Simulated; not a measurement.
# CH₃I: taking an electron away

Aim: the vertical ionisation energy of CH₃I, as cation minus neutral at the neutral's geometry, on several levels, and how well −ε(HOMO) stands in for it.

Method: unrestricted cation, the program's frozen cores in correlated methods; program: unnamed code, Gaussian basis.

Levels to be run: UKS PBE-D4/def2-TZVPP; UKS r2SCAN-D4/def2-TZVPP; UKS PBE0-D4/def2-TZVPP; UKS B3LYP-D4/def2-TZVPP; UKS wB97X-V/def2-TZVPP; UKS wB97M-V/def2-TZVPP; UKS B2PLYP/def2-TZVPP; UHF-CCSD(T)/def2-TZVPP; UHF-CCSD(T)/def2-QZVPP; extrapolation to the limit; then −ε(HOMO) from the neutral's earlier runs with LDA (SPW92), PBE-D4, revPBE-D4, BLYP-D4, r2SCAN-D4, B97M-V, PBE0-D4, B3LYP-D4, r2SCANh-D4, r2SCAN0-D4, HSE06-D4, BHLYP-D4, CAM-B3LYP-D4, LC-ωPBE, ωB97X-V, ωB97M-V.

1 further run of the same task is left out (for a known fault of the program).

### 1 Structure used throughout

The geometry comes from an earlier relaxation with PBE0-D4 in a triple-zeta def2 set; it is a stationary point. I takes the def2 core potential; no spin-orbit term is included.

5 atoms, charge 0, spin multiplicity 1.

Atoms are counted from 1 here; the program's logs count them from 0.

Bond lengths: C1–I2 2.129 Å, C1–H3 1.086 Å, C1–H4 1.086 Å, C1–H5 1.086 Å. Angles: I2–C1–H3 107.7°, I2–C1–H4 107.7°, I2–C1–H5 107.7°, H3–C1–H4 111.2°, H3–C1–H5 111.2°, H4–C1–H5 111.2°.

Coordinates:

| atom | x (Å) | y (Å) | z (Å) |
| --- | --- | --- | --- |
| C1 | -0.0342 | -0.1776 | 0.1448 |
| I2 | 0.3778 | 1.3437 | -1.2865 |
| H3 | 0.7709 | -0.9041 | 0.0947 |
| H4 | -0.0780 | 0.2929 | 1.1223 |
| H5 | -0.9866 | -0.6285 | -0.1166 |

### 2 Cation, UKS PBE-D4/def2-TZVPP

File in.yaml:

```yaml
crystal:
  periodic: [false, false, false]
  atoms:
    - {symbol: C, position_ang: [-0.034248, -0.177576, 0.144825]}
    - {symbol: I, position_ang: [0.377765, 1.343739, -1.286458]}
    - {symbol: H, position_ang: [0.770935, -0.904080, 0.094657]}
    - {symbol: H, position_ang: [-0.077985, 0.292861, 1.122283]}
    - {symbol: H, position_ang: [-0.986568, -0.628544, -0.116606]}
basis:
  gaussian: {orbitals: def2-TZVPP}
total_charge: 1
magnetization: {spin_polarized: true, initial_magnetization: 1}
hamiltonian: {xc: pbe, dispersion: d4}
```

The run is started by

```console
$ dft run in.yaml --threads 2 --pin off --events-out ev --progress --plain --max-ram 32768MiB --backend cpu
```

The runs that follow: Cation, UKS r2SCAN-D4/def2-TZVPP; Cation, UKS PBE0-D4/def2-TZVPP; Cation, UKS B3LYP-D4/def2-TZVPP; Cation, UKS wB97X-V/def2-TZVPP; Cation, UKS wB97M-V/def2-TZVPP; Cation, UKS B2PLYP (frozen core)/def2-TZVPP; Cation, UHF-CCSD(T)/def2-TZVPP; Cation, UHF-CCSD(T)/def2-QZVPP.

Q: Predict the results of all the runs planned. Wanted: ionisation energy, CCSD(T)/CBS; nearest functional by difference; nearest −ε(HOMO); −ε(HOMO) of PBE; T1 of the cation.

The runs gave:

| quantity | value |
| --- | --- |
| ionisation energy, CCSD(T)/CBS | 9.89 eV |
| nearest functional by difference | B3LYP-D4 (-0.13 eV) |
| nearest −ε(HOMO) | LC-ωPBE (+0.05 eV) |
| −ε(HOMO) of PBE | 6.15 eV |
| T1 of the cation | 0.011 |

**Reading.** By cation minus neutral, the functionals miss by 0.26 eV at most. −ε(HOMO) of PBE misses by 3.7 eV, since self-interaction lifts the level. Among orbital estimates LC-ωPBE comes nearest. Hartree-Fock falls 1.14 eV short, as the neutral has more correlation energy than the cation. The cation may have settled in a state other than its lowest; no search over hole states beyond the program's own was made. Correlated methods include outer-core shells of I, which these sets cover unevenly. With outer-core shells in play the reference is unsure by up to some tenths of an eV, so close misses can't be ranked.

**Sources of the measured values.**

The most precise values here come from optical frequency comb Fourier transform spectroscopy of the vapour in a multipass cell at 296 K. A fit to the ν₄ band, the degenerate asymmetric C–H stretch, places its origin at 3060.07846 ± 0.00003 cm⁻¹ [1]. The hot band ν₃+ν₄−ν₃ has its origin at 3062.04686 ± 0.00005 cm⁻¹ [1]; it starts from a molecule already excited in ν₃, the C–I stretch, and so is not a fundamental. The same fits give A = 5.144014 ± 0.000002 and B = 0.25033919 ± 0.00000003 cm⁻¹ for the v₄ = 1 state, and A = 5.147074 ± 0.000009 and B = 0.24852518 ± 0.00000002 cm⁻¹ for v₃ = v₄ = 1 [1]. These are constants of vibrationally excited states; for the ground state, a reference work gives B₀ = 0.250217 cm⁻¹ [3], and the 7501.31 MHz of another [2] is the same value in other units. The symmetric stretch ν₁ is centred at 2971 cm⁻¹ in the comb spectrum [1], against a compiled 2953.2 cm⁻¹ [3]; Fermi resonance with 2ν₅, and the way it is allowed for, may explain the difference. The other compiled fundamentals are ν₂ = 1250.8, ν₃ = 533.2, ν₅ = 1438.2 and ν₆ = 882.7 cm⁻¹, with ν₄ at 3060.3 cm⁻¹ [3].

The remaining values are taken from reference works and are not offered as fine tests. The C–H bond length is listed as 1.100 ± 0.01 Å, a dated value that is probably too long, and the C–I length as 2.140 ± 0.005 Å, both from spectroscopy [4]; another reference work gives 2.132 Å for C–I [5]. The dipole moment is given as 1.62 D [7] and, in an older value, as 1.59 D [6]. An older mean polarisability is 7.29 × 10⁻²⁴ cm³ [13]. The first ionisation energy is listed as 9.538 eV [3], and photoelectron values are 9.54 eV (vertical, e orbital) and 9.55 eV (adiabatic, to the ²E₃/₂ cation) [8]; the order of the last two is not significant at this precision. The A–X absorption continuum peaks at 38600 cm⁻¹ [3]. The C–I bond strength is 239 kJ/mol [11], or about 2.5 eV, while an old thermochemical value of 2.33 eV [3] appears too low. Relative to a static calculation without spin–orbit coupling, the C–H stretching fundamentals lie roughly 4 % below the harmonic wavenumbers, and spin–orbit coupling lowers both the first ionisation energy and the C–I dissociation energy by roughly 0.3 eV, the latter being lowered by a further 0.2 eV or so by zero-point motion. The gas-phase enthalpy of formation is 14.4 kJ/mol [10] and the proton affinity 691.7 kJ/mol [9]. The ¹²⁷I quadrupole coupling constant in the gas is −1934 MHz, and −1929 MHz in the deuterated species [12].

Sources

[1] "Line Positions and Intensities of the {\nu}$_4$ Band of Methyl Iodide Using Mid-Infrared Optical Frequency Comb Fourier Transform Spectroscopy" (2020, arXiv:2007.03718)
[2] a printed reference work, on rotational energy levels of symmetric rotor molecules
[3] a printed reference work, on electronic states and constants of methyl halide molecules
[4] a printed reference work, on bond lengths and angles of small carbon compounds
[5] a printed reference work, on hydrolysis kinetics and structure of acyl halides
[6] a printed reference work, on direct reactions of metals with organic halides
[7] a printed reference work, on permittivity and dipole moments of gases
[8] a printed reference work, on ionization energies of small gas-phase molecules
[9] a printed reference work, on gas-phase proton affinities of small molecules
[10] a printed reference work, on standard thermodynamic properties of chemical substances
[11] a printed reference work, on naming, properties and preparation of alkyl halides
[12] a printed reference work, on iodine nuclear quadrupole resonance frequencies and coupling constants
[13] a printed reference work, on dielectric and polar properties of organic molecules

A printed reference work, data compilation reports, for the gas of CH3I: ionisation energy 9.54 eV (vertical).

One of the runs behind this, the CCSD(T)/def2-QZVPP run (5 atoms in its input), needed 30 s on one NVIDIA H100 GPU, with 2 threads of AMD EPYC 7R13. The host and GPU were shared with other jobs. The program was a development build.
